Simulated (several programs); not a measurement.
What each method gives for CdTe (F-43m)

Measured values to be reproduced:
- band gap: 1.6 eV (fundamental gap, direct; 4 K; a printed reference work on band structure parameters of tetrahedral semiconductors)
- volume: 34.04 Å³ an atom (from the lattice constants; cubic lattice parameter; 300 K; a printed reference work on lattice parameters and strain in semiconductor alloys)

CdTe (started from an entry of an open crystallographic database), relaxed with r2SCAN in the unnamed code, was computed with several methods. The symmetry is F-43m (No. 216, cubic); a = 6.560 Å in the conventional setting, 35.28 Å³ an atom. Cd is surrounded by 4 Te at 2.84 Å; Te is surrounded by 4 Cd at 2.84 Å. The values are computed, spin-unpolarised.

```cif
data_structure
_symmetry_space_group_name_H-M 'F-43m'
_symmetry_Int_Tables_number 216
_cell_length_a 6.5598
_cell_length_b 6.5598
_cell_length_c 6.5598
_cell_angle_alpha 90.000
_cell_angle_beta 90.000
_cell_angle_gamma 90.000
_cell_volume 282.27
loop_
_atom_site_label
_atom_site_type_symbol
_atom_site_symmetry_multiplicity
_atom_site_Wyckoff_symbol
_atom_site_fract_x
_atom_site_fract_y
_atom_site_fract_z
_atom_site_occupancy
Cd1 Cd 4 a 0.00000 0.00000 0.00000 1
Te1 Te 4 d 0.25000 0.25000 0.75000 1
```

Gaps and times are for a single point on this cell; volume and bulk modulus come from each method's own relaxation or energy curve at fixed shape. Times are rough, from shared hosts (Arm Neoverse V1; Arm Neoverse V2; NVIDIA H100 80GB HBM3). A dagger marks a closed or tiny gap in a crystal that DFT finds insulating: a failure of the method or a wrong SCF state. PM6 (MOPAC), PM7 (MOPAC), GFN1-xTB (tblite), GFN2-xTB (tblite) treat a cluster of cells at its zone centre, which samples few k points: where these miss a band edge, the gap comes out too large for that reason alone. Gaps from k meshes are read at a limited set of points (mesh, symmetry points, PBE's band edges), so each method's own least gap may be somewhat smaller. Force fields have no electrons; where one was fitted to this phase, its volume and modulus reflect the fit. xTB and the PM methods were fitted mostly to molecules, and can miss a solid's gap by electronvolts. Minimal bases can be far off for gaps. Times of the plane-wave ladder aren't listed, since it ran on unlike processors and cards. GLLB-SC's gap includes the derivative discontinuity. G0W0 is at finite bands, cutoff and mesh. d marks a direct gap, i an indirect one (no mark: not told apart), a dash a value that wasn't computed or didn't pass its checks.

| method | kind | gap (eV) | own volume (Å³/atom) | bulk modulus (GPa) | atoms computed | processor time |
| --- | --- | --- | --- | --- | --- | --- |
| PBEsol | semilocal | – | 34.17 | – | 2 | – |
| CdTeZnSeHgS0.sw (LAMMPS) | force field | – | 33.98 | 43 | 2 | – |
| CdTe.bop.table (LAMMPS) | force field | – | 39.81 | 37 | 2 | – |
| CdTeSe.bop.table (LAMMPS) | force field | – | 34.09 | 37 | 2 | – |
| light PBE (260 eV and a coarse mesh) | light plane-wave | 0.63 d | – | – | 2 | 1.3 s |
| PM6 (MOPAC) | semi-empirical | 8.05 | – | – | cluster | – |
| PM7 (MOPAC) | semi-empirical | 5.53 | 32.12 | 148 | cluster | – |
| GFN1-xTB (tblite) | tight binding | 0.00† | – | – | cluster | – |
| PBE | semilocal | 0.66 d | 36.23 | 35 | 2 | – |
| LDA | semilocal | 0.40 d | 32.93 | – | 2 | – |
| GFN2-xTB (tblite) | tight binding | 2.27 | 37.48 | 31 | cluster | – |
| PBE/single zeta (GPAW) | small basis | 0.72 d | – | – | 2 | – |
| PBE/SZV (CP2K) | small basis | 1.01 d | 37.95 | 36 | 2 | – |
| r2SCAN | semilocal | 1.16 d | 35.28 | 40 | 2 | – |
| GLLB-SC (GPAW) | model potential | 1.34 | – | – | 2 | – |
| G0W0@r2SCAN (180 eV screening cutoff) | many-body | 1.56 | – | – | 2 | – |
| PBE+SOC | semilocal | 0.40 d | – | – | 2 | – |
| PBE/DZVP (CP2K) | small basis | 0.73 d | 36.84 | 35 | 2 | – |
| G0W0@PBE (260 eV screening cutoff) | many-body | 1.20 | – | – | 2 | – |
| G0W0@PBE0 (180 eV screening cutoff) | many-body | 1.97 | – | – | 2 | – |
| LC-ωPBE | hybrid | 6.01 d | – | – | 2 | – |
| G0W0@HSE06 (180 eV screening cutoff) | many-body | 1.76 | – | – | 2 | – |
| PBE0 | hybrid | 2.16 d | – | – | 2 | – |
| HSE06 | hybrid | 1.53 d | 35.50 | – | 2 | – |
| DDH-PBE0 | hybrid | 1.31 d | – | – | 2 | – |
| r2SCAN0 | hybrid | 2.46 d | – | – | 2 | – |
| HSE06+SOC | hybrid | 1.23 d | – | – | 2 | – |

Against HSE06 (1.53 eV) and with closed or daggered gaps left aside, the nearest gap at the points sampled is that of G0W0@r2SCAN (180 eV screening cutoff) (+0.03 eV) and the farthest that of PM6 (MOPAC) (+6.52 eV). HSE06 is only a yardstick of convenience, and nearness to it can be luck.

Volumes against r2SCAN's: PBEsol -3.1 %, CdTeZnSeHgS0.sw (LAMMPS) -3.7 %, CdTe.bop.table (LAMMPS) +12.8 %, CdTeSe.bop.table (LAMMPS) -3.4 %, PM7 (MOPAC) -9.0 %, PBE +2.7 %, LDA -6.7 %, GFN2-xTB (tblite) +6.2 %, PBE/SZV (CP2K) +7.6 %, PBE/DZVP (CP2K) +4.4 %, HSE06 +0.6 %.

Comparison with experiment:
- Band gap, measured 1.6 eV: light PBE (260 eV and a coarse mesh) -0.97 eV, PM6 (MOPAC) +6.45 eV, PM7 (MOPAC) +3.93 eV, GFN1-xTB (tblite) -1.60 eV, PBE -0.94 eV, LDA -1.20 eV, GFN2-xTB (tblite) +0.67 eV, PBE/single zeta (GPAW) -0.88 eV, PBE/SZV (CP2K) -0.59 eV, r2SCAN -0.44 eV, GLLB-SC (GPAW) -0.26 eV, G0W0@r2SCAN (180 eV screening cutoff) -0.04 eV, PBE+SOC -1.20 eV, PBE/DZVP (CP2K) -0.87 eV, G0W0@PBE (260 eV screening cutoff) -0.40 eV, G0W0@PBE0 (180 eV screening cutoff) +0.37 eV, LC-ωPBE +4.41 eV, G0W0@HSE06 (180 eV screening cutoff) +0.16 eV, PBE0 +0.56 eV, HSE06 -0.07 eV, DDH-PBE0 -0.29 eV, r2SCAN0 +0.86 eV, HSE06+SOC -0.37 eV.
- Volume, measured 34.04 Å³ an atom: PBEsol +0.4 %, CdTeZnSeHgS0.sw (LAMMPS) -0.2 %, CdTe.bop.table (LAMMPS) +16.9 %, CdTeSe.bop.table (LAMMPS) +0.1 %, PM7 (MOPAC) -5.7 %, PBE +6.4 %, LDA -3.3 %, GFN2-xTB (tblite) +10.1 %, PBE/SZV (CP2K) +11.5 %, r2SCAN +3.6 %, PBE/DZVP (CP2K) +8.2 %, HSE06 +4.3 %.
The calculations are for a static lattice; samples hold vibrations, temperature and, in optical gaps, excitons. A measured value is shown where most reports agree with it, and only for the quantities listed.

Only the rows marked +SOC include spin-orbit coupling.
